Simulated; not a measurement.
**PbS: relaxing cell and atoms**

The task, for PbS: one run (relaxing cell and atoms).

The COD entry's cell or inner coordinates are ideal or old and differ from later refinements, so a difference from it is no clean test against experiment.

Computed with an electronic-structure code (DFT LDA, scalar-relativistic, plane waves, PAW, unless a step's input says otherwise).

**Measured values to compare with.**

From a printed reference work, textbook, for a bulk crystal of PbS at 300 K: lattice constant a 5.9362 Å.

The runs below are set against these values where they give the same quantity.

## 1. The starting structure

It takes space group Fm-3m (No. 225, cubic). The conventional cell has a = 5.931 Å, b = 5.931 Å, c = 5.931 Å, α = 90.00°, β = 90.00°, γ = 90.00°. Around Pb (site symmetry m-3m) lie 6 S at 2.97 Å. S (site symmetry m-3m) is surrounded by 6 Pb at 2.97 Å.

As a file:

```cif
data_structure
_symmetry_space_group_name_H-M 'Fm-3m'
_symmetry_Int_Tables_number 225
_cell_length_a 5.9315
_cell_length_b 5.9315
_cell_length_c 5.9315
_cell_angle_alpha 90.000
_cell_angle_beta 90.000
_cell_angle_gamma 90.000
_cell_volume 208.69
loop_
_atom_site_label
_atom_site_type_symbol
_atom_site_symmetry_multiplicity
_atom_site_Wyckoff_symbol
_atom_site_fract_x
_atom_site_fract_y
_atom_site_fract_z
_atom_site_occupancy
Pb1 Pb 4 a 0.00000 0.00000 0.00000 1
S1 S 4 b 0.50000 0.00000 0.00000 1
```

The structure rests on an entry of the Crystallography Open Database; cell or positions may have been set otherwise for this series.

## 2. Relaxing cell and atoms: PbS, no spin

File input.yaml:

```yaml
crystal:
  lattice:
    - [0.0, 2.96575, 2.96575]
    - [2.96575, 0.0, 2.96575]
    - [2.96575, 2.96575, 0.0]
  atoms:
    - { symbol: Pb, position: [0.0, 0.0, 0.0] }
    - { symbol: S, position: [0.5, 0.5, 0.5] }
scf:
  occupations: { method: gaussian, width: 0.02 }
output:
  forces: true
  stress: true
  eigenvalues: true
  write_density: true
  write_potential: true
  elf: true
  volumetric_format: npy
kpoints:
  mp_grid: { grid: [10, 10, 10] }
hamiltonian:
  xc: lda
relax:
  f_tol: 0.01
  adjacent_minimum: "off"
  cell: { stress_tol: 0.05 }
```

On the command line:

```
dft run input.yaml --threads 1 --pin off --max-ram 3072MiB --backend cpu --events-out ev --progress --plain --runs-dir out
```

Standard output:

```text
Warning: RAYON_NUM_THREADS=1 ignored (pool sized by the plan → 1); use --threads N
Engine: dft, x86_64-unknown-linux-gnu
Pseudopotentials: kind: paw
Pseudopotential: Pb, paw, valence charge 14, recommended cutoff 420 eV (normal), Pb.paw
Pseudopotential: S, paw, valence charge 6, recommended cutoff 420 eV (normal), S.paw
Functional definition: SPW92
  exchange = slater_x
  correlation = pw_c
Crystal: 2 atoms, lattice volume = 52.172 Å³
Basis set: ecut = 420 eV, 965 PW (Γ)
Bands: 14, of which v1, the nominal top of the filled ones, is band 10 counted from 1 (9 counted from 0)
Symmetry: 48 space group operations
Space group: Fm-3m (ITA 225), of the structure as read, at distance tolerance 3.7e-5 Å
k-points: 47 of 1000
Non-local potential: Pb, projectors of the file, l = 0: 2, l = 1: 2, l = 2: 2, l = 3: 2
Non-local potential: S, projectors of the file, l = 0: 2, l = 1: 2, l = 2: 2
PAW form: soft (Blöchl's): semilocal exchange-correlation on the pseudo side does not see the compensation charge
PAW frozen core: Pb, regenerated for the run's functional, and the local potential with it (the file was generated under x = pbe(κ = 0.804, μ = 0.2195149727645171), c = pbe(β = 0.06672455060314922))
PAW frozen core: S, regenerated for the run's functional, and the local potential with it (the file was generated under x = pbe(κ = 0.804, μ = 0.2195149727645171), c = pbe(β = 0.06672455060314922))
PAW one-centre angular grid: Pb, 590 points (default); XC on 64 Gauss nodes
PAW one-centre angular grid: S, 110 points (default); XC on 64 Gauss nodes
Initial density: superposition of atomic densities (neutral atoms: chi_scale 0, normalization atom), corrected by the library's trained network
Initial wavefunctions: pseudopotential atomic-orbital guess
Functional: x = slater, c = lda
SCF iter   1: F=—  HF=-12472.943872 eV  |F-HF|=—  |Δ(HF+E_count)|=         —  Δρ=5.54e-3  dr2=2.19e-2  ethr=1.77e-3  ⟨swp⟩=6.4  Hψ=3998  notcnv=0
preconditioner: auto → none  [insulator: Δε(μ)=0.166 eV  Ē_g=15.284 eV  σ=0.020 eV  W_gap=1.00  n_scr=14 (ndim 8)  ℏωp=23.0 eV  f_vac=0.000  D(μ)=0.00/eV (n_scr^D=0)  ε∞_Penn≈3.3]
SCF iter   2: F=—  HF=-12472.936917 eV  |F-HF|=—  |Δ(HF+E_count)|=   6.95e-3  Δρ=2.48e-3  dr2=4.72e-3  ethr=1.09e-4  ⟨swp⟩=2.1  Hψ=1212  notcnv=0
SCF iter   3: F=—  HF=-12472.935500 eV  |F-HF|=—  |Δ(HF+E_count)|=   1.42e-3  Δρ=2.62e-4  dr2=4.29e-5  ethr=2.36e-5  ⟨swp⟩=2.2  Hψ=917  notcnv=0
SCF iter   4: F=—  HF=-12472.935494 eV  |F-HF|=—  |Δ(HF+E_count)|=   6.89e-6  Δρ=5.08e-5  dr2=1.11e-6  ethr=2.14e-7  ⟨swp⟩=3.0  Hψ=1139  notcnv=0
SCF iter   5: F=—  HF=-12472.935493 eV  |F-HF|=—  |Δ(HF+E_count)|=   3.95e-7  Δρ=1.83e-5  dr2=1.79e-7  ethr=5.54e-9  ⟨swp⟩=2.0  Hψ=1128  notcnv=0
SCF iter   6: F=-12472.935493 eV  HF=-12472.935493 eV  |F-HF|=1.68e-9  |Δ(HF+E_count)|=   6.86e-8  Δρ=3.00e-6  dr2=4.02e-9  ethr=5.00e-10  ⟨swp⟩=9.0  Hψ=4627  notcnv=0
SCF 1 converged in 6 iterations: F = -12472.935493 eV  dr2 = 4.02e-9
relax step   1: F+E_penalty+E_count = -12472.93549306 eV  Δ(F+E_penalty+E_count) = +0.000e0 eV  max|allowed force component| = 4.470e-30 eV/Å  Δτ_max = 0.0000 Å  P = -2.580 GPa  Ω = 52.172 Å³  (6 SCF iters, dr2 threshold 1.00e-7 eV, accepted)
Crystal: 2 atoms, lattice volume = 48.565 Å³
Basis set: ecut = 420 eV, 941 PW (Γ)
Initial density: handed on by an earlier stage of this run
Initial wavefunctions: those handed on with the density
iter 1 solved again at ethr=9.02e-6 eV; its pass at ethr=3.10e-3 eV (dr2=1.80e-3 eV) is discarded
SCF iter   1: F=—  HF=-12472.946985 eV  |F-HF|=—  |Δ(HF+E_count)|=         —  Δρ=1.68e-3  dr2=1.64e-3  ethr=9.02e-6  ⟨swp⟩=2.3  Hψ=5201  notcnv=0
preconditioner: auto → none  [insulator: Δε(μ)=0.038 eV  Ē_g=15.558 eV  σ=0.020 eV  W_gap=0.83  n_scr=14 (ndim 8)  ℏωp=23.8 eV  f_vac=0.000  D(μ)=0.18/eV (n_scr^D=0)  ε∞_Penn≈3.3]
SCF iter   2: F=—  HF=-12472.946668 eV  |F-HF|=—  |Δ(HF+E_count)|=   3.17e-4  Δρ=7.57e-4  dr2=2.90e-4  ethr=8.18e-6  ⟨swp⟩=1.0  Hψ=658  notcnv=0
SCF iter   3: F=—  HF=-12472.946636 eV  |F-HF|=—  |Δ(HF+E_count)|=   3.23e-5  Δρ=1.18e-4  dr2=4.37e-6  ethr=1.45e-6  ⟨swp⟩=2.6  Hψ=1136  notcnv=0
SCF iter   4: F=—  HF=-12472.946635 eV  |F-HF|=—  |Δ(HF+E_count)|=   1.47e-6  Δρ=2.14e-5  dr2=9.47e-8  ethr=2.18e-8  ⟨swp⟩=2.0  Hψ=1070  notcnv=0
iter 5 did not close the SCF: its close was put off for the readings that it lacked (scf_convergence_deferred on its scf_iter line)
SCF iter   5: F=-12472.946635 eV  HF=-12472.946635 eV  |F-HF|=1.07e-9  |Δ(HF+E_count)|=   1.74e-8  Δρ=5.79e-6  dr2=6.32e-9  ethr=4.73e-10  ⟨swp⟩=2.1  Hψ=1093  notcnv=0
SCF iter   6: F=-12472.946635 eV  HF=-12472.946635 eV  |F-HF|=9.09e-12  |Δ(HF+E_count)|=  3.20e-10  Δρ=1.44e-7  dr2=1.25e-11  ethr=3.16e-11  ⟨swp⟩=5.2  Hψ=3540  notcnv=0
SCF 2 converged in 6 iterations: F = -12472.946635 eV  dr2 = 1.25e-11
relax step   2: F+E_penalty+E_count = -12472.94663465 eV  Δ(F+E_penalty+E_count) = -1.114e-2 eV  max|allowed force component| = 1.065e-29 eV/Å  Δτ_max = 0.0000 Å  P = +1.839 GPa  Ω = 48.565 Å³  energy of the carried Pulay correction = +3.751e-4 eV  (6 SCF iters, dr2 threshold 2.00e-7 eV, accepted)
Crystal: 2 atoms, lattice volume = 50.004 Å³
iter 1 solved again at ethr=2.08e-6 eV; its pass at ethr=3.10e-3 eV (dr2=4.17e-4 eV) is discarded
SCF iter   1: F=—  HF=-12472.954311 eV  |F-HF|=—  |Δ(HF+E_count)|=         —  Δρ=6.62e-4  dr2=2.38e-4  ethr=2.08e-6  ⟨swp⟩=3.9  Hψ=5321  notcnv=0
preconditioner: auto → none  [insulator: Δε(μ)=0.065 eV  Ē_g=15.443 eV  σ=0.020 eV  W_gap=0.98  n_scr=14 (ndim 8)  ℏωp=23.5 eV  f_vac=0.000  D(μ)=0.03/eV (n_scr^D=0)  ε∞_Penn≈3.3]
SCF iter   2: F=—  HF=-12472.954280 eV  |F-HF|=—  |Δ(HF+E_count)|=   3.04e-5  Δρ=3.09e-4  dr2=4.80e-5  ethr=1.19e-6  ⟨swp⟩=1.0  Hψ=658  notcnv=0
SCF iter   3: F=—  HF=-12472.954279 eV  |F-HF|=—  |Δ(HF+E_count)|=   7.85e-7  Δρ=3.76e-5  dr2=3.66e-7  ethr=2.40e-7  ⟨swp⟩=2.0  Hψ=765  notcnv=0
iter 4 did not close the SCF: its close was put off for the readings that it lacked (scf_convergence_deferred on its scf_iter line)
SCF iter   4: F=-12472.954279 eV  HF=-12472.954280 eV  |F-HF|=2.61e-8  |Δ(HF+E_count)|=   9.36e-8  Δρ=6.59e-6  dr2=2.52e-8  ethr=1.83e-9  ⟨swp⟩=2.0  Hψ=1129  notcnv=0
iter 5 did not close the SCF: its close was put off for the readings that it lacked (scf_convergence_deferred on its scf_iter line)
SCF iter   5: F=-12472.954279 eV  HF=-12472.954279 eV  |F-HF|=3.27e-10  |Δ(HF+E_count)|=   1.41e-8  Δρ=2.23e-6  dr2=1.11e-9  ethr=1.26e-10  ⟨swp⟩=2.0  Hψ=1125  notcnv=0
SCF iter   6: F=-12472.954279 eV  HF=-12472.954279 eV  |F-HF|=1.46e-11  |Δ(HF+E_count)|=  1.24e-10  Δρ=2.78e-7  dr2=2.57e-11  ethr=5.56e-12  ⟨swp⟩=4.6  Hψ=3260  notcnv=0
SCF 3 converged in 6 iterations: F = -12472.954279 eV  dr2 = 2.57e-11
relax step   3: F+E_penalty+E_count = -12472.95427950 eV  Δ(F+E_penalty+E_count) = -7.645e-3 eV  max|allowed force component| = 2.613e-30 eV/Å  Δτ_max = 0.0000 Å  P = -0.068 GPa  Ω = 50.004 Å³  energy of the carried Pulay correction = +2.223e-4 eV  (6 SCF iters, dr2 threshold 2.00e-7 eV, accepted)
Crystal: 2 atoms, lattice volume = 49.951 Å³
iter 1 solved again at ethr=7.43e-9 eV; its pass at ethr=3.10e-3 eV (dr2=1.49e-6 eV) is discarded
SCF iter   1: F=—  HF=-12472.954296 eV  |F-HF|=—  |Δ(HF+E_count)|=         —  Δρ=2.61e-5  dr2=4.18e-7  ethr=7.43e-9  ⟨swp⟩=2.6  Hψ=4539  notcnv=0
preconditioner: auto → none  [insulator: Δε(μ)=0.065 eV  Ē_g=15.450 eV  σ=0.020 eV  W_gap=0.98  n_scr=14 (ndim 8)  ℏωp=23.5 eV  f_vac=0.000  D(μ)=0.03/eV (n_scr^D=0)  ε∞_Penn≈3.3]
SCF iter   2: F=—  HF=-12472.954296 eV  |F-HF|=—  |Δ(HF+E_count)|=   8.45e-8  Δρ=1.15e-5  dr2=7.33e-8  ethr=2.09e-9  ⟨swp⟩=1.0  Hψ=658  notcnv=0
iter 3 did not close the SCF: its close was put off for the readings that it lacked (scf_convergence_deferred on its scf_iter line)
SCF iter   3: F=-12472.954296 eV  HF=-12472.954296 eV  |F-HF|=6.91e-11  |Δ(HF+E_count)|=   1.06e-8  Δρ=1.44e-6  dr2=7.44e-10  ethr=3.66e-10  ⟨swp⟩=2.0  Hψ=860  notcnv=0
iter 4 did not close the SCF: its close was put off for the readings that it lacked (scf_convergence_deferred on its scf_iter line)
SCF iter   4: F=-12472.954296 eV  HF=-12472.954296 eV  |F-HF|=1.82e-11  |Δ(HF+E_count)|=  1.09e-11  Δρ=2.58e-7  dr2=2.71e-11  ethr=3.72e-12  ⟨swp⟩=2.0  Hψ=1073  notcnv=0
iter 5 did not close the SCF: its close was put off for the readings that it lacked (scf_convergence_deferred on its scf_iter line)
SCF iter   5: F=-12472.954296 eV  HF=-12472.954296 eV  |F-HF|=1.82e-12  |Δ(HF+E_count)|=  1.09e-11  Δρ=7.85e-8  dr2=1.17e-12  ethr=1.00e-12  ⟨swp⟩=2.0  Hψ=941  notcnv=0
SCF iter   6: F=-12472.954296 eV  HF=-12472.954296 eV  |F-HF|=1.82e-12  |Δ(HF+E_count)|=  1.82e-12  Δρ=1.01e-8  dr2=2.80e-14  ethr=1.00e-12  ⟨swp⟩=3.9  Hψ=2520  notcnv=0
SCF 4 converged in 6 iterations: F = -12472.954296 eV  dr2 = 2.80e-14
relax step   4: F+E_penalty+E_count = -12472.95429625 eV  Δ(F+E_penalty+E_count) = -1.675e-5 eV  max|allowed force component| = 2.638e-30 eV/Å  Δτ_max = 0.0000 Å  P = +0.000 GPa  Ω = 49.951 Å³  energy of the carried Pulay correction = +2.278e-4 eV  (6 SCF iters, accepted)
Initial wavefunctions: pseudopotential atomic-orbital guess (no wavefunctions were taken with the density)
iter 1 solved again at ethr=3.11e-7 eV; its pass at ethr=3.10e-3 eV (dr2=6.22e-5 eV) is discarded
SCF iter   1: F=—  HF=-12472.954079 eV  |F-HF|=—  |Δ(HF+E_count)|=         —  Δρ=5.09e-5  dr2=2.25e-7  ethr=3.11e-7  ⟨swp⟩=3.3  Hψ=5835  notcnv=0
preconditioner: auto → none  [insulator: Δε(μ)=0.064 eV  Ē_g=15.450 eV  σ=0.020 eV  W_gap=0.98  n_scr=14 (ndim 8)  ℏωp=23.5 eV  f_vac=0.000  D(μ)=0.03/eV (n_scr^D=0)  ε∞_Penn≈3.3]
SCF iter   2: F=—  HF=-12472.954081 eV  |F-HF|=—  |Δ(HF+E_count)|=   2.61e-6  Δρ=2.39e-5  dr2=4.23e-8  ethr=1.13e-9  ⟨swp⟩=2.1  Hψ=1090  notcnv=0
SCF iter   3: F=—  HF=-12472.954081 eV  |F-HF|=—  |Δ(HF+E_count)|=   5.43e-9  Δρ=3.25e-6  dr2=8.15e-10  ethr=2.12e-10  ⟨swp⟩=1.3  Hψ=782  notcnv=0
iter 4 did not close the SCF: its close was put off for the readings that it lacked (scf_convergence_deferred on its scf_iter line)
SCF iter   4: F=-12472.954081 eV  HF=-12472.954081 eV  |F-HF|=0.00e0  |Δ(HF+E_count)|=  2.27e-10  Δρ=3.03e-7  dr2=1.55e-11  ethr=4.08e-12  ⟨swp⟩=2.4  Hψ=1088  notcnv=0
iter 5 did not close the SCF: its close was put off for the readings that it lacked (scf_convergence_deferred on its scf_iter line)
SCF iter   5: F=-12472.954081 eV  HF=-12472.954081 eV  |F-HF|=1.09e-11  |Δ(HF+E_count)|=  3.64e-12  Δρ=2.16e-8  dr2=1.28e-13  ethr=1.00e-12  ⟨swp⟩=1.0  Hψ=658  notcnv=0
iter 6 did not close the SCF: its close was put off for the readings that it lacked (scf_convergence_deferred on its scf_iter line)
SCF iter   6: F=-12472.954081 eV  HF=-12472.954081 eV  |F-HF|=3.64e-12  |Δ(HF+E_count)|=  7.28e-12  Δρ=2.26e-9  dr2=2.02e-15  ethr=1.00e-12  ⟨swp⟩=1.0  Hψ=658  notcnv=0
iter 7 did not close the SCF: its close was put off for the readings that it lacked (scf_convergence_deferred on its scf_iter line)
SCF iter   7: F=-12472.954081 eV  HF=-12472.954081 eV  |F-HF|=1.82e-12  |Δ(HF+E_count)|=  1.82e-12  Δρ=1.58e-9  dr2=1.25e-15  ethr=1.00e-12  ⟨swp⟩=1.0  Hψ=658  notcnv=0
SCF iter   8: F=-12472.954081 eV  HF=-12472.954081 eV  |F-HF|=5.46e-12  |Δ(HF+E_count)|=  1.82e-12  Δρ=4.40e-10  dr2=9.96e-17  ethr=1.00e-12  ⟨swp⟩=2.8  Hψ=1893  notcnv=0
SCF 5 converged in 8 iterations: F = -12472.954081 eV  dr2 = 9.96e-17
relax step   5: F+E_penalty+E_count = -12472.95408113 eV  Δ(F+E_penalty+E_count) = +2.151e-4 eV  max|allowed force component| = 3.188e-30 eV/Å  Δτ_max = 0.0000 Å  P = -0.002 GPa  Ω = 49.951 Å³  stress off target by 1.97e-3 GPa  SCF on the basis re-selected at this cell (its energy is not comparable with the rows above)  (8 SCF iters)
basis re-selected at this cell: Δ(F+E_penalty+E_count) = +2.151e-4 eV, ΔP = -0.002 GPa vs the last step (what re-selecting the basis moved, of the pressure what is left beyond the Pulay correction that the steps carried, after the strain that the cell walked since its last selection, with what the two solves' SCF thresholds leave and, on support functions, any second-order correction that the steps lacked; it is no measure of the basis error at this ecutwfc). This SCF's stress stands 1.97e-3 GPa from its target on what of the cell is left free (relax.cell.stress_tol is 5.00e-2 GPa) and its largest allowed force component is 3.19e-30 eV/Å (relax.f_tol is 1.00e-2 eV/Å): within both
SCF converged after 8 iterations
Free energy (F): -12472.954081 eV
Harris-Foulkes:  -12472.954081 eV  (|F-HF|=5.46e-12)
Internal energy: -12472.954074 eV  (E = F + TS)
E sigma→0 (E₀):  -12472.954078 eV
Entropy (-TS):   -0.000007 eV (-0.003 meV/atom)
Fermi energy:    8.902371 eV
--- Per-component energies (eV) ---
  E_band       = -49.707203
  E_kinetic    = 395.391554
  E_local      = -1194.145088  (includes V_loc(G=0)·N_el)
  E_nonlocal   = 383.721289
  E_hartree    = 462.927384
  E_xc         = -316.390883
  E_vxc        = -222.374253  (∫ρ·V_xc dr)
  E_paw        = -10669.072984  (= ΣΔE_a)
  E_vpaw       = -338.155520  (= ΣTr[D̂ρ^β])
  E_aug_tail   = 0.000047  (compensation charges beyond the density's cutoff)
  E_ewald      = -1535.460878
  E_core_change = 0.075484  (= ΣΔE_core)
  E_smearing   = -0.000007  (= −TS)
  E_closure    = -0.000000  (closes the sum)
  Σ components = -12472.954081   (vs F -12472.954081, Δ=0.00e0)
--- Forces (eV/Å), atoms counted from 1 ---
  atom   1  Pb     0.00000000    -0.00000000     0.00000000
  atom   2  S      0.00000000    -0.00000000    -0.00000000
  max |Σ_I F_I| component: 6.31e-30 eV/Å
--- Stress (GPa, compression-positive) ---
       -0.001971      -0.000000      -0.000000
       -0.000000      -0.001971      -0.000000
       -0.000000      -0.000000      -0.001971
  P = ⅓ Tr σ = -0.0020 GPa (-0.020 kbar)
--- Band table (eV; the first three rows and the last of 47) ---
  k-point 0: bands = ["-7.9792", "-7.9792", "-7.9792", "-7.9722", "-7.9722", "-5.1483", "2.7885", "6.4657", "6.4657", "6.4657", "14.0325", "14.0325", "14.0325", "15.3544"]
  k-point 1: bands = ["-7.9787", "-7.9784", "-7.9784", "-7.9714", "-7.9714", "-5.0545", "2.4400", "6.4958", "6.4958", "6.7304", "13.0767", "13.4332", "13.4332", "15.3376"]
  k-point 2: bands = ["-7.9869", "-7.9869", "-7.9779", "-7.9585", "-7.9585", "-4.7838", "1.6378", "6.5839", "6.5839", "7.2875", "11.6731", "12.3959", "12.3959", "15.3445"]
  k-point 46: bands = ["-8.1205", "-7.9761", "-7.9674", "-7.9432", "-7.9046", "-3.1831", "0.6569", "3.7602", "4.3275", "7.3677", "11.2997", "13.0931", "13.7099", "16.1566"]
--- Relaxed structure (4 steps of the walk, 4 accepted, 1 SCFs on fresh bases) ---
  F+E_penalty+E_count = -12472.95408113 eV   max|allowed force component| = 3.188e-30 eV/Å   (the final SCF, on the basis selected at the relaxed cell)
  cell:  # Å, volume = 49.9506 Å³
    - [6.623983642764267e-34, 2.923055101563305, 2.923055101563305]
    - [2.923055101563305, -6.241830740297098e-34, 2.923055101563305]
    - [2.923055101563305, 2.923055101563305, 3.948913325494083e-34]
  atoms:
    - { symbol: Pb, position: [5.749811924800261e-36, -3.0440180778449656e-36, -1.792588423611899e-35] }
    - { symbol: S, position: [0.5, 0.5, 0.5] }
```

It took 9.9 s on 1 thread of Intel Xeon Platinum 8223CL at 3.00GHz (Skylake/Cascade Lake), shared host; peak memory 0.4 GiB.

Relaxation path:

| step | E - E(step 1) (eV/cell) | largest force component (eV/Å) | pressure (GPa) | volume (Å³) |
| --- | --- | --- | --- | --- |
| 1 | 0.0000 | 0.0000 | -2.58 | 52.17 |
| 2 | -0.0111 | 0.0000 | 1.84 | 48.57 |
| 3 | -0.0188 | 0.0000 | -0.07 | 50.00 |
| 4 | -0.0188 | 0.0000 | 0.00 | 49.95 |
| 5 | -0.0186 | 0.0000 | 0.00 | 49.95 |

Step 1 is the start. Step 5 repeats the geometry before it on a plane-wave basis chosen anew for that cell, so its energy need not be comparable with the rows above.

Lengths and angles in the start's conventional setting:

|  | before | after | change |
| --- | --- | --- | --- |
| a (Å) | 5.931 | 5.846 | -1.4 % |
| b (Å) | 5.931 | 5.846 | -1.4 % |
| c (Å) | 5.931 | 5.846 | -1.4 % |
| volume (Å³/atom) | 26.09 | 24.98 | -4.3 % |
| shortest distance (Å) | 2.966 | 2.923 | -1.4 % |
| space group (0.01 Å) | Fm-3m | Fm-3m | same |

Forces and stress were held to the start's 48 operations: a distortion of lower symmetry was not tested.

The maps below are laid out on this run's own conventional cell (a, b, c = 5.846, 5.846, 5.846 Å).

Density in a lattice plane of the grid's cell (edges 5.85 and 5.85 Å, at 0.000 of the third edge), which holds Pb and S.

Ten even steps from '0' (0.02 e/Å³) to '9' (10.25 e/Å³):
```
753100000010001000000135
321000000001110000000012
100000000000000000000000
000000000000000000000000
000000000000000000000000
000000000000000000000000
000000000000100000000000
110000000012321000000001
001000000135753100000010
000000000247974200000000
001000000135753100000010
110000000012321000000001
000000000000100000000000
000000000000000000000000
000000000000000000000000
000000000000000000000000
100000000000000000000000
321000000001110000000012
753100000010001000000135
974200000000000000000247
```
Columns run along the first of these edges and rows up along the second, over one cell in 24 and 20 even steps from the bottom left corner. Atoms in the plane (fractional): Pb at (0.00, 0.00), Pb at (0.50, 0.50), S at (0.00, 0.50), S at (0.50, 0.00).

ELF in the same plane.

Values, 12 rows by 12 columns:
```
0.13 0.33 0.37 0.25 0.77 0.81 0.59 0.81 0.77 0.25 0.37 0.33
0.41 0.37 0.23 0.13 0.50 0.77 0.83 0.77 0.50 0.13 0.23 0.37
0.29 0.25 0.13 0.06 0.13 0.25 0.29 0.25 0.13 0.06 0.13 0.25
0.83 0.77 0.50 0.13 0.23 0.37 0.41 0.37 0.23 0.13 0.50 0.77
0.59 0.81 0.77 0.25 0.37 0.33 0.13 0.33 0.37 0.25 0.77 0.81
0.00 0.59 0.83 0.29 0.41 0.13 0.00 0.13 0.41 0.29 0.83 0.59
0.59 0.81 0.77 0.25 0.37 0.33 0.13 0.33 0.37 0.25 0.77 0.81
0.83 0.77 0.50 0.13 0.23 0.37 0.41 0.37 0.23 0.13 0.50 0.77
0.29 0.25 0.13 0.06 0.13 0.25 0.29 0.25 0.13 0.06 0.13 0.25
0.41 0.37 0.23 0.13 0.50 0.77 0.83 0.77 0.50 0.13 0.23 0.37
0.13 0.33 0.37 0.25 0.77 0.81 0.59 0.81 0.77 0.25 0.37 0.33
0.00 0.13 0.41 0.29 0.83 0.59 0.00 0.59 0.83 0.29 0.41 0.13
```
Columns run along the first of these edges and rows up along the second, over one cell in 12 and 12 even steps from the bottom left corner. Atoms in the plane (fractional): Pb at (0.00, 0.00), Pb at (0.50, 0.50), S at (0.00, 0.50), S at (0.50, 0.00).

Both are smooth fields of the valence electrons: close to the nuclei they are not physical.

Maxima of ELF outside the ion cores: 0.86 in the shell around S, 0.8 Å from S.

## 3. Results

```
step  volume (Å³/atom)  pressure (GPa)  energy (eV)  gap on the mesh (eV)   time
   2             24.98             0.0   -12472.954                  0.06  9.9 s
```

```
                           quantity                                                                      value
relaxed cell, step 2 (conventional)  a = 5.846 Å, b = 5.846 Å, c = 5.846 Å, α = 90.00°, β = 90.00°, γ = 90.00°
```

**Reading.** Measured lattice constant a of PbS: 5.9362 Å (300 K; a printed reference work, textbook). This calculation gives 5.846 Å (-1.5 %). That is the cell relaxed with LDA, without thermal expansion or zero-point motion. These runs have no spin-orbit coupling; with Pb it would split and shift bands.
